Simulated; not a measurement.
**TePb (Fm-3m): G0W0 quasiparticle calculation in Python**

Wanted for TePb (Fm-3m): a G0W0 quasiparticle calculation.

Computed with an electronic-structure code through its Python package. Level of theory: G0W0 on DFT PBE, plane waves, PAW.

**What was measured.**

From a printed reference work, monograph, for a bulk crystal of TePb at 4.2 K: band gap 0.19 eV (direct).

How close the calculation comes is told below.

### 1 Starting point

The structure is cubic, space group Fm-3m (No. 225). The conventional cell has a = 6.462 Å, b = 6.462 Å, c = 6.462 Å, α = 90.00°, β = 90.00°, γ = 90.00°. Around Te (site symmetry m-3m) lie 6 Pb at 3.23 Å. Pb (site symmetry m-3m) is surrounded by 6 Te at 3.23 Å.

The script holds or builds the structure itself.

### 2 Script

Input file tepb_gw.py:

```python
"""Quasiparticle gap of TePb by G0W0."""

import dft as az

lattice = az.Lattice.of(
    (0.0, 3.231, 3.231),
    (3.231, 0.0, 3.231),
    (3.231, 3.231, 0.0),
)
sites = [
    ("Te", (0.5, 0.5, 0.5)),
    ("Pb", (0.0, 0.0, 0.0)),
]
crystal = az.Crystal(lattice=lattice)
for symbol, position in sites:
    crystal = crystal.atom(symbol, position)

setup = crystal.calculation()
setup = setup.functional("pbe")
setup = setup.scf(tolerance=1e-10)
setup = setup.kpoints(4, 4, 4)
setup = setup.basis(550)
setup = setup.pseudopotentials("paw")
setup = setup.occupations("fixed")
setup = setup.gw(empty_bands=60, screening_cutoff=120, quasiparticle_bands=("v3", "c1"))
events = []
outcome = setup.session().plan().execute(on_event=events.append, runs_dir="gw_run")
gw = next(e["data"] for e in events if e["event"] == "gw_qp")
top = gw["frontier_bands"]["highest_filled_band"]
print(" k band    E_KS   Sigma_x  Sigma_c     Vxc      Z    E_QP (eV)")
for qp in gw["qp"]:
    print(f"{qp['ik']:2d} {qp['band']:4d} {qp['eps_ks_ev']:7.3f} {qp['sigma_x_ev']:9.3f} {qp['sigma_c_at_ks_ev']:8.3f} {qp['vxc_ev']:8.3f} {qp['z']:6.3f} {qp['e_qp_ev']:8.3f}")
for key, label in (("eps_ks_ev", "Kohn-Sham"), ("e_qp_ev", "G0W0")):
    filled = max(qp[key] for qp in gw["qp"] if qp["band"] <= top)
    empty = min(qp[key] for qp in gw["qp"] if qp["band"] > top)
    print(f"{label} gap on the mesh: {empty - filled:.3f} eV")
print("static dielectric eigenvalues (RPA, this mesh):", [round(e, 3) for e in gw["screening"][0]["eps_tensor_eigenvalues"]])
```

### 3 The calls as engine input

The package turns the script's settings into the engine's input:

```yaml
crystal:
  lattice:
    - [0.0, 3.231, 3.231]
    - [3.231, 0.0, 3.231]
    - [3.231, 3.231, 0.0]
  atoms:
    - { symbol: Te, position: [0.5, 0.5, 0.5] }
    - { symbol: Pb, position: [0.0, 0.0, 0.0] }
basis:
  ecutwfc: 550.0
kpoints:
  mp_grid:
    grid: [4, 4, 4]
hamiltonian:
  xc: pbe
  pseudopotentials:
    kind: paw
scf:
  convergence:
    dr2_threshold: 1.0e-10
  occupations:
    method: fixed
gw:
  n_empty_bands: 60
  ecut_chi: 120.0
  qp_bands: [v3, c1]
```

### 4 Running it

The run is started by

```
$ python tepb_gw.py
```

The program printed:

```text
 k band    E_KS   Sigma_x  Sigma_c     Vxc      Z    E_QP (eV)
 0   13   7.349   -15.342    1.879  -13.271  0.779    7.201
 0   14   7.349   -15.342    1.879  -13.271  0.779    7.201
 0   15   7.349   -15.342    1.879  -13.271  0.779    7.201
 0   16  12.776    -8.315   -4.144  -12.909  0.784   13.128
 1   13   7.513   -15.319    1.739  -13.389  0.781    7.364
 1   14   7.513   -15.319    1.739  -13.389  0.781    7.364
 1   15   8.045   -15.183    1.112  -14.056  0.788    8.033
 1   16  10.822    -8.382   -3.354  -11.980  0.798   11.016
 2   13   7.807   -15.666    1.721  -13.766  0.782    7.667
 2   14   7.807   -15.666    1.721  -13.766  0.782    7.667
 2   15   8.702   -15.413    0.934  -14.530  0.792    8.743
 2   16   9.432    -8.044   -3.132  -11.315  0.802    9.544
 3   13   6.542   -14.966    2.099  -12.561  0.775    6.305
 3   14   6.542   -14.966    2.099  -12.561  0.775    6.305
 3   15   7.294   -14.358    1.364  -12.789  0.786    7.133
 3   16  11.294   -10.256   -3.156  -13.860  0.794   11.648
 4   13   5.512   -14.531    2.326  -11.784  0.771    5.189
 4   14   6.569   -14.818    1.991  -12.513  0.777    6.326
 4   15   6.818   -14.683    1.631  -12.825  0.782    6.641
 4   16  11.879    -8.774   -3.583  -12.709  0.792   12.157
 5   13   5.605   -14.623    2.419  -11.774  0.768    5.275
 5   14   7.616   -15.190    1.641  -13.349  0.782    7.459
 5   15   8.076   -14.511    0.996  -13.445  0.790    8.021
 5   16  10.378    -9.556   -3.044  -12.904  0.798   10.620
 6   13   4.199   -14.504    3.022  -10.914  0.755    3.772
 6   14   5.897   -14.816    2.333  -12.099  0.772    5.602
 6   15   5.897   -14.816    2.333  -12.099  0.772    5.602
 6   16  11.992    -5.179   -3.803   -8.787  0.802   11.836
 7   13   4.912   -14.550    2.711  -11.336  0.763    4.529
 7   14   4.912   -14.550    2.711  -11.336  0.763    4.529
 7   15   8.340   -15.751    1.351  -14.361  0.786    8.309
 7   16  10.371    -8.709   -3.240  -12.220  0.799   10.588
Kohn-Sham gap on the mesh: 0.730 eV
G0W0 gap on the mesh: 0.801 eV
static dielectric eigenvalues (RPA, this mesh): [39.005, 39.005, 39.005]
```

Wall time 15 s (1 thread of Intel Xeon Gold 6455B (Sapphire Rapids), shared host); peak memory 0.53 GiB.

### 5 Size and end state of the run

The report of the run holds:

```csv
item,value
SCF cycles in all,8
k-points solved,8
plane waves,1989
bands,19
valence electrons,30
free energy (eV),-18887.15838
Fermi level (eV),8.702
"lowest empty less highest filled level on the mesh, by band count (eV)",0.730
```

### 6 Results

| quantity | value |
| --- | --- |
| free energy of the DFT start | -18887.1584 eV (-9443.5792 eV/atom) |
| gap on the mesh (DFT) | 0.73 eV |
| quasiparticle gap | 0.801 eV |

What this shows: Measured gap of TePb: 0.19 eV (direct; 4.2 K; a printed reference work, monograph). This calculation gives 0.80 eV (+321.6 %). That is the quasiparticle gap on this mesh. On the mesh the gap is 0.73 eV; the true edges may lie between its points. Spin-orbit coupling is left out, which matters for the heavy elements here. The k-point mesh is coarse, and energy and stress weren't tested for convergence. Mesh, empty bands and screening cutoff are small, so the quasiparticle gap isn't converged, and it is read on the mesh points alone. Spin-orbit coupling is left out, which matters for heavy elements.
